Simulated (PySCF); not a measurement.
# One shape, several levels: doublet [BF3]+

Wanted: a comparison of 6 runs (U-r2SCAN/aug-cc-pVDZ, U-revPBE/aug-cc-pVDZ, UBLYP/aug-cc-pVDZ, UM06-L/aug-cc-pVDZ, UPBE/aug-cc-pVDZ, UCCSD(T)/aug-cc-pVDZ) of doublet [BF3]+. Input form: a Python script.

The results are computed with PySCF 2.14.0.

1 further run of the same task is left out (set aside as unsound or not needed).

**Experimental background.**

Boron trifluoride is a planar molecule of $D_{3h}$ symmetry. A compiled B–F distance, obtained from electron diffraction and infrared data, is $1.313$ Å [8].

Compiled vibrational fundamentals for the isotopologue $^{10}$BF$_3$ are $888\ \mathrm{cm^{-1}}$ for $\nu_1$ ($A_1'$), $718\ \mathrm{cm^{-1}}$ for $\nu_2$ ($A_2''$), $1505\ \mathrm{cm^{-1}}$ for $\nu_3$ ($E'$) and $482\ \mathrm{cm^{-1}}$ for $\nu_4$ ($E'$) [6]. In absolute terms the boron mass matters most for $\nu_3$, which lies some $50\ \mathrm{cm^{-1}}$ lower in the more abundant $^{11}$BF$_3$, whereas $\nu_1$ leaves the boron atom at rest and is almost unaffected. Compared with a static calculation, vibrational averaging lengthens the bond by a few thousandths of an ångström, and anharmonicity places the fundamentals about 1–2 % below the harmonic wavenumbers.

The compiled enthalpy of formation of the gas from the elements is $-271.082\ \mathrm{kcal\,mol^{-1}}$ at 0 K [1] and $-1135.95 \pm 0.8\ \mathrm{kJ\,mol^{-1}}$ at 298.15 K [2]. The standard molar entropy of the gas at 298.15 K is given as $254.12\ \mathrm{J\,mol^{-1}\,K^{-1}}$ [5].

Compiled ionisation energies from ultraviolet photoelectron spectroscopy cover four bands. The first, assigned to $1a_2'$, has an adiabatic energy of $15.57 \pm 0.02$ eV and a vertical energy of $15.95 \pm 0.02$ eV [4]. In the same order, the values are $16.30 \pm 0.01$ and $16.67 \pm 0.01$ eV for $1e''$, $16.92 \pm 0.01$ and $17.14 \pm 0.01$ eV for $3e'$, and $18.98 \pm 0.01$ and $19.13 \pm 0.02$ eV for $1a_2''$ [4]. The assignment of the first three bands is disputed: another study gives them to $3e'$, $1a_2'$ and $1e''$, in that order [4]. The gap between adiabatic and vertical energies narrows from $0.38$ eV in the first band to $0.15$ eV in the last.

Vacuum-ultraviolet absorption was measured with synchrotron radiation on gas enriched in $^{10}$B, at pressures up to 101 kPa; the uncertainty of $\pm 0.25$ nm on each peak reflects the spectrometer resolution [3]. The absorption in this range is very weak. Peaks occur at $137.88$, $139.41$ and $140.76$ nm in one band, and at $154.56$, $157.37$ and $159.95$ nm in a second [3]. A third band has peaks at $193.97$, $195.59$, $197.04$, $198.62$, $200.16$, $201.70$ and $203.37$ nm, tentatively read as a vibrational series of a transition that changes the molecular symmetry [3]. Neighbouring peaks in this band are about $0.05$ eV apart; if the reading is right, they mark vibronic levels, and no single one gives the vertical excitation energy. At shorter wavelengths, earlier work quoted in the same paper found its longest-wavelength distinctive feature at 95 nm, with a peak cross section of 45 Mb [3].

The compiled average dipole polarizability of the ground state is $3.31 \times 10^{-24}\ \mathrm{cm^3}$ [7]. This is well above the usual electronic polarizability, about $2.4 \times 10^{-24}\ \mathrm{cm^3}$, and is unsuited to comparison with a purely electronic result.

Compiled nuclear magnetic resonance data give a $^{19}$F shift of $-131$ ppm relative to CFCl$_3$, a $^{11}$B shift of $10$ ppm relative to Et$_2$O·BF$_3$, and a one-bond $^{11}$B–$^{19}$F coupling of $15$ Hz [9].

Sources

[1] a printed reference work, on thermochemical data of barium, beryllium, bismuth, boron compounds
[2] a printed reference work, on standard thermochemical values of elements and compounds
[3] "High-resolution, vacuum-ultraviolet absorption spectrum of boron trifluoride" (2014, arXiv:1410.4737)
[4] a printed reference work, on ultraviolet photoelectron ionization energies of small molecules
[5] a printed reference work, on thermodynamic functions of common elements and compounds
[6] a printed reference work, on vibrational frequencies of planar XY3 molecules and ions
[7] a printed reference work, on average electric dipole polarizabilities of molecules
[8] a printed reference work, on gas-phase structures of small inorganic molecules
[9] a printed reference work, on NMR chemical shifts and coupling constants of heteronuclei

This is context; the session makes no direct comparison.

## Step 1: Starting point

[BF3]+ has 4 atoms, charge +1, and is taken as a doublet. As SMILES of the parent species, `FB(F)F`. The coordinates come from a PBE0-D4/def2-TZVP relaxation. That shape belongs to the parent species and isn't relaxed for this state.

Bond lengths: F1–B2 1.311 Å, B2–F3 1.311 Å, B2–F4 1.311 Å. Angles: F1–B2–F3 120.0°, F1–B2–F4 120.0°, F3–B2–F4 120.0°.

## Step 2: A single-point energy at U-r2SCAN/aug-cc-pVDZ (run 1)

The input, input.py:

```python
from pyscf import gto, dft

molecule = gto.M(
    atom='''
F      1.027765     0.398241     2.219068
B      0.000038     0.000000     0.000019
F     -0.501099    -2.312099    -0.736275
F     -0.526723     1.913858    -1.482793
''',
    verbose=3,
    spin=1,
    max_memory=1860,
    unit='bohr',
    charge=1,
    basis='aug-cc-pvdz',
)

mf = dft.UKS(molecule, xc='r2scan')
mf.conv_tol = 1e-10
mf.grids.level = 5
mf.kernel()
if not mf.converged:
    mf = mf.newton().run(mf.mo_coeff, mf.mo_occ)

e_final = mf.e_tot
print('E(%s) = %.9f' % ('R2SCAN', e_final))
```

Run with:

```sh
$ OMP_NUM_THREADS=1 python input.py
```

Standard output:

```text
converged SCF energy = -323.907257546446  <S^2> = 0.75397233  2S+1 = 2.0039684
E(R2SCAN) = -323.907257546
```

It took 46 s on 1 thread of Arm Neoverse V2, shared host; peak memory 0.51 GiB.

## Step 3: A single-point energy at U-revPBE/aug-cc-pVDZ (run 2)

The input, geometry.xyz:

```xyz
4
BF3
F      0.543870     0.210740     1.174280
B      0.000020     0.000000     0.000010
F     -0.265170    -1.223510    -0.389620
F     -0.278730     1.012770    -0.784660
```

The input, run.py:

```python
from pyscf import gto, dft

mol = gto.M(
    atom='geometry.xyz',
    verbose=4,
    spin=1,
    basis='aug-cc-pvdz',
    charge=1,
    max_memory=1860,
)

ks = dft.UKS(mol)
ks.xc = 'revpbe'
ks.grids.level = 5
ks.conv_tol = 1e-10
ks.kernel()
if not ks.converged:
    ks = ks.newton().run(ks.mo_coeff, ks.mo_occ)

e_tot = ks.e_tot
print('Final energy', e_tot)
```

Run with:

```sh
$ OMP_NUM_THREADS=1 python run.py
```

Standard output:

```text
PySCF version 2.14.0

[... 55 lines left out ...]
WARN: HOMO -0.443292145509249 >= LUMO -0.44329214550925
[... 46 lines left out ...]
converged SCF energy = -323.947773284036  <S^2> = 0.75207504  2S+1 = 2.002074
Final energy -323.9477732840355
```

Run time: 19 s. Hardware: 1 thread of Arm Neoverse V2, shared host; peak memory 0.46 GiB.

## Step 4: The energy at UBLYP/aug-cc-pVDZ (run 3)

The input, calc.py:

```python
from pyscf import gto, dft

mol = gto.M(
    atom='F 0.543870 0.210740 1.174280; B 0.000020 -0.000000 0.000010; F -0.265170 -1.223510 -0.389620; F -0.278730 1.012770 -0.784660',
    max_memory=1860,
    verbose=3,
    spin=1,
    basis='aug-cc-pvdz',
    charge=1,
)

mf = dft.UKS(mol)
mf.xc = 'blyp'
mf.conv_tol = 1e-10
mf.grids.level = 5
mf.kernel()
if not mf.converged:
    mf = mf.newton().run(mf.mo_coeff, mf.mo_occ)

etot = mf.e_tot
print('E = %.10f Eh' % etot)
```

Run with:

```sh
$ OMP_NUM_THREADS=1 python calc.py
```

Standard output:

```text
converged SCF energy = -324.031107158387  <S^2> = 0.75204597  2S+1 = 2.0020449
E = -324.0311071584 Eh
```

Run time: 19 s. Hardware: 1 thread of Arm Neoverse V2, shared host; peak memory 0.46 GiB.

Runs 4 to 5 aren't shown in full; the table further down has their settings and results.

## Step 5: The energy at UCCSD(T)/aug-cc-pVDZ (run 6)

The input, input.py:

```python
from pyscf import gto, scf, cc

mol = gto.Mole()
mol.atom = 'F 0.543870 0.210740 1.174280; B 0.000020 -0.000000 0.000010; F -0.265170 -1.223510 -0.389620; F -0.278730 1.012770 -0.784660'
mol.spin = 1
mol.verbose = 3
mol.max_memory = 1860
mol.basis = 'aug-cc-pvdz'
mol.charge = 1
mol.build()

hf = scf.UHF(mol)
hf.conv_tol = 1e-10
hf.kernel()
if not hf.converged:
    hf = hf.newton().run(hf.mo_coeff, hf.mo_occ)

mycc = cc.CCSD(hf, frozen=4)
mycc.kernel()
e_t = mycc.ccsd_t()
energy = mycc.e_tot + e_t
print(f'total energy: {energy:.8f} hartree')
```

Run with:

```sh
$ OMP_NUM_THREADS=1 python input.py
```

Standard output:

```text
converged SCF energy = -322.61479452058  <S^2> = 0.79208364  2S+1 = 2.04165
E(UCCSD) = -323.3169843771223  E_corr = -0.7021898565426079
UCCSD(T) correction = -0.0235393287720365
total energy: -323.34052371 hartree
```

Run time: 4.1 min. Hardware: 1 thread of Arm Neoverse V2, shared host; peak memory 2.6 GiB.

## Step 6: Overview of the runs

| run | level | integration grid | frozen core orbitals | energy (Eh) | HOMO energy (eV) | LUMO energy (eV) | ⟨S²⟩ | wall time |
| --- | --- | --- | --- | --- | --- | --- | --- | --- |
| 1 | U-r2SCAN/aug-cc-pVDZ | 5 | – | -323.907258 | -20.35 | -19.12 | 0.754 | 46 s |
| 2 | U-revPBE/aug-cc-pVDZ | 5 | – | -323.947773 | -19.86 | -18.86 | 0.752 | 19 s |
| 3 | UBLYP/aug-cc-pVDZ | 5 | – | -324.031107 | -19.87 | -18.87 | 0.752 | 19 s |
| 4 | UM06-L/aug-cc-pVDZ | 5 | – | -324.007993 | -20.21 | -18.97 | 0.755 | 46 s |
| 5 | UPBE/aug-cc-pVDZ | 5 | – | -323.736859 | -19.94 | -18.96 | 0.752 | 19 s |
| 6 | UCCSD(T)/aug-cc-pVDZ | – | 4 | -323.340524 | -23.72 | -15.07 | 0.792 | 4.1 min |

## Step 7: Summary of results

```
                                                         quantity          value
                                              run 6: total energy  -323.34052 Eh
run 6: HOMO energy (Hartree–Fock orbitals) (highest over α and β)      -23.72 eV
 run 6: LUMO energy (Hartree–Fock orbitals) (lowest over α and β)      -15.07 eV
               run 6: correlation energy (4 core orbitals frozen)     -725.7 mEh
                                            run 6: (T) correction     -23.54 mEh
                         run 6: ⟨S²⟩ of the reference determinant          0.792
                                             run 6: T1 diagnostic          0.019
```

**Reading.** Totals of different functionals can't be ranked against each other. All runs together took 6.5 min, the longest 4.1 min.
